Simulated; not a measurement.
**C7H8: geometry**

Aim: geometry, for C7H8, with the cost of each level.

Computed with an electronic-structure code (the levels named in each step, unless a step's input says otherwise).

**1. The system as given**

Bond lengths (14 of 15 bonds, heavy atoms first): C1–C2 1.499 Å, C2–C3 1.389 Å, C3–C4 1.383 Å, C4–C5 1.384 Å, C5–C6 1.384 Å, C2–C7 1.390 Å, C6–C7 1.383 Å, C1–H8 1.087 Å, C1–H9 1.088 Å, C1–H10 1.091 Å, C3–H11 1.081 Å, C4–H12 1.081 Å, C5–H13 1.080 Å, C6–H14 1.081 Å. Angles (14 of 24 angles, heavy atoms first): C1–C2–C3 120.8°, C1–C2–C7 120.6°, C3–C2–C7 118.6°, C2–C3–C4 120.8°, C3–C4–C5 120.1°, C4–C5–C6 119.6°, C5–C6–C7 120.1°, C2–C7–C6 120.8°, C2–C1–H8 110.9°, C2–C1–H9 110.8°, C2–C1–H10 110.0°, C2–C3–H11 119.4°, C4–C3–H11 119.8°, C3–C4–H12 119.9°.

Structure file:

```xyz
15

C    -2.4367   -0.1091    0.0014
C    -0.9394   -0.0418    0.0075
C    -0.1776   -1.1898    0.1824
C     1.2045   -1.1299    0.1774
C     1.8463    0.0830   -0.0037
C     1.0975    1.2331   -0.1843
C    -0.2844    1.1694   -0.1787
H    -2.8685    0.8218    0.3595
H    -2.7894   -0.9269    0.6272
H    -2.7996   -0.2665   -1.0150
H    -0.6736   -2.1393    0.3270
H     1.7824   -2.0320    0.3185
H     2.9252    0.1327   -0.0015
H     1.5915    2.1835   -0.3267
H    -0.8642    2.0711   -0.3175
```

**2. A rough first relaxation, PBE-D4/def2-SVP**

input.yaml

```yaml
crystal:
  periodic: [false, false, false]
  atoms:
    - { symbol: C, position_ang: [-2.43675, -0.10906, 0.00144] }
    - { symbol: C, position_ang: [-0.93936, -0.04184, 0.0075] }
    - { symbol: C, position_ang: [-0.17761, -1.18976, 0.18243] }
    - { symbol: C, position_ang: [1.20446, -1.12993, 0.17742] }
    - { symbol: C, position_ang: [1.84633, 0.08302, -0.00371] }
    - { symbol: C, position_ang: [1.09747, 1.2331, -0.18429] }
    - { symbol: C, position_ang: [-0.28443, 1.16941, -0.17869] }
    - { symbol: H, position_ang: [-2.86852, 0.82177, 0.35951] }
    - { symbol: H, position_ang: [-2.78935, -0.9269, 0.62718] }
    - { symbol: H, position_ang: [-2.79962, -0.26646, -1.01502] }
    - { symbol: H, position_ang: [-0.67359, -2.13929, 0.32702] }
    - { symbol: H, position_ang: [1.78239, -2.03199, 0.31855] }
    - { symbol: H, position_ang: [2.92519, 0.13266, -0.0015] }
    - { symbol: H, position_ang: [1.59153, 2.1835, -0.32672] }
    - { symbol: H, position_ang: [-0.86422, 2.07113, -0.31747] }
basis:
  gaussian: { orbitals: def2-SVP }
hamiltonian:
  xc: pbe
  dispersion: d4
relax:
  f_tol: 0.03
  max_steps: 200
```

The run is started by

```console
$ dft run input.yaml --threads 4 --pin off --max-ram 10240MiB --backend cpu --events-out ev --progress --plain --runs-dir out
```

The runs that follow: Relaxation, PBE0-D4/def2-TZVP.

What does the calculation give? Wanted: C1–C2 at PBE0-D4/def2-TZVP; C2–C3 at PBE0-D4/def2-TZVP; C2–C7 at PBE0-D4/def2-TZVP.

As calculated:

| quantity | value |
| --- | --- |
| C1–C2 at PBE0-D4/def2-TZVP | 1.498 Å |
| C2–C3 at PBE0-D4/def2-TZVP | 1.392 Å |
| C2–C7 at PBE0-D4/def2-TZVP | 1.392 Å |

A measured dipole moment of C7H8 is 0.332 D (NIST CCCBDB Release 22 (SRD 101), experimental dipoles); the calculated 0.39 D misses it by +16.5 %. That is PBE0-D4/def2-TZVP.

**Sources of the measured values.**

The standard enthalpy of formation of the gas is compiled as $50.00$ kJ/mol [1] and $50.4$ kJ/mol [2]; a third compilation has $11.950$ kcal/mol at $298.15$ K [3], which is the first value in other units. Reference works copy one another, so this agreement is no measure of accuracy. A static atomisation energy must first be lowered by the zero-point energy, roughly $3.5$ eV for toluene, before it is turned into an enthalpy of formation.

The first ionisation energy is compiled as $8.83$ eV [5] and $8.820$ eV [6]. Both match the well-known adiabatic threshold, so the cation should be relaxed in the calculation.

The positron binding energy is $173 \pm 5$ meV, found by energy-resolved annihilation in the gas from the shift of the C–H stretch resonance [4]. It tests a calculation of the positron bound to the molecule, including their correlation.

For the dipole moment, one compilation gives $0.37$ D in the gas [8], and a table of solvent properties gives $0.31$ D [9]. The second is doubtful as a gas-phase value, the usual one being about $0.38$ D.

The proton affinity is compiled as $794$ kJ/mol [12], which is high against the usual $784$ kJ/mol and unsuited to a close test.

The methyl protons have a compiled NMR shift of $2.35$ ppm [10] or $2.3$ ppm [11], equal within rounding. Such tabled shifts are normally measured in solution, so they are no close test of a calculation on the free molecule. Computed shieldings also need averaging over the three protons and a reference shielding.

The enthalpy of vaporisation, $33.18$ kJ/mol at the boiling point, $383.78$ K [7], involves the liquid and cannot be compared with a calculation on the molecule alone.

Sources

[1] a printed reference work, on standard thermodynamic data of inorganic and organic substances
[2] a printed reference work, on standard thermodynamic data of inorganic and organic substances
[3] a printed reference work, on heats and free energies of formation of compounds
[4] "Positron annihilation and binding in aromatic and other ring molecules" (2023, arXiv:2312.02779)
[5] a printed reference work, on atmospheric pressure photoionization in mass spectrometry
[6] a printed reference work, on ionisation energies of atoms and small molecules
[7] a printed reference work, on melting and boiling enthalpies of pure substances
[8] a printed reference work, on dipole moments of bonds and organic groups
[9] a printed reference work, on solvent evaporation and extraction for recycling nanomaterials
[10] a printed reference work, on organic acidities, proton shifts and infrared bands
[11] a printed reference work, on proton NMR shifts, units and azeotrope tables
[12] a printed reference work, on proton affinities in chemical ionization mass spectrometry

NIST CCCBDB Release 22 (SRD 101), experimental dipoles reports, for the gas of C7H8: dipole moment 0.332 D.

Of two timed runs behind this (inputs of 15 atoms), the shorter took 9.4 s of wall time and the longer 37 s, on 4 threads of Arm Neoverse V1. For example: PBE0-D4/def2-TZVP relaxation, 37 s. The hosts were shared, and the program was a development build.
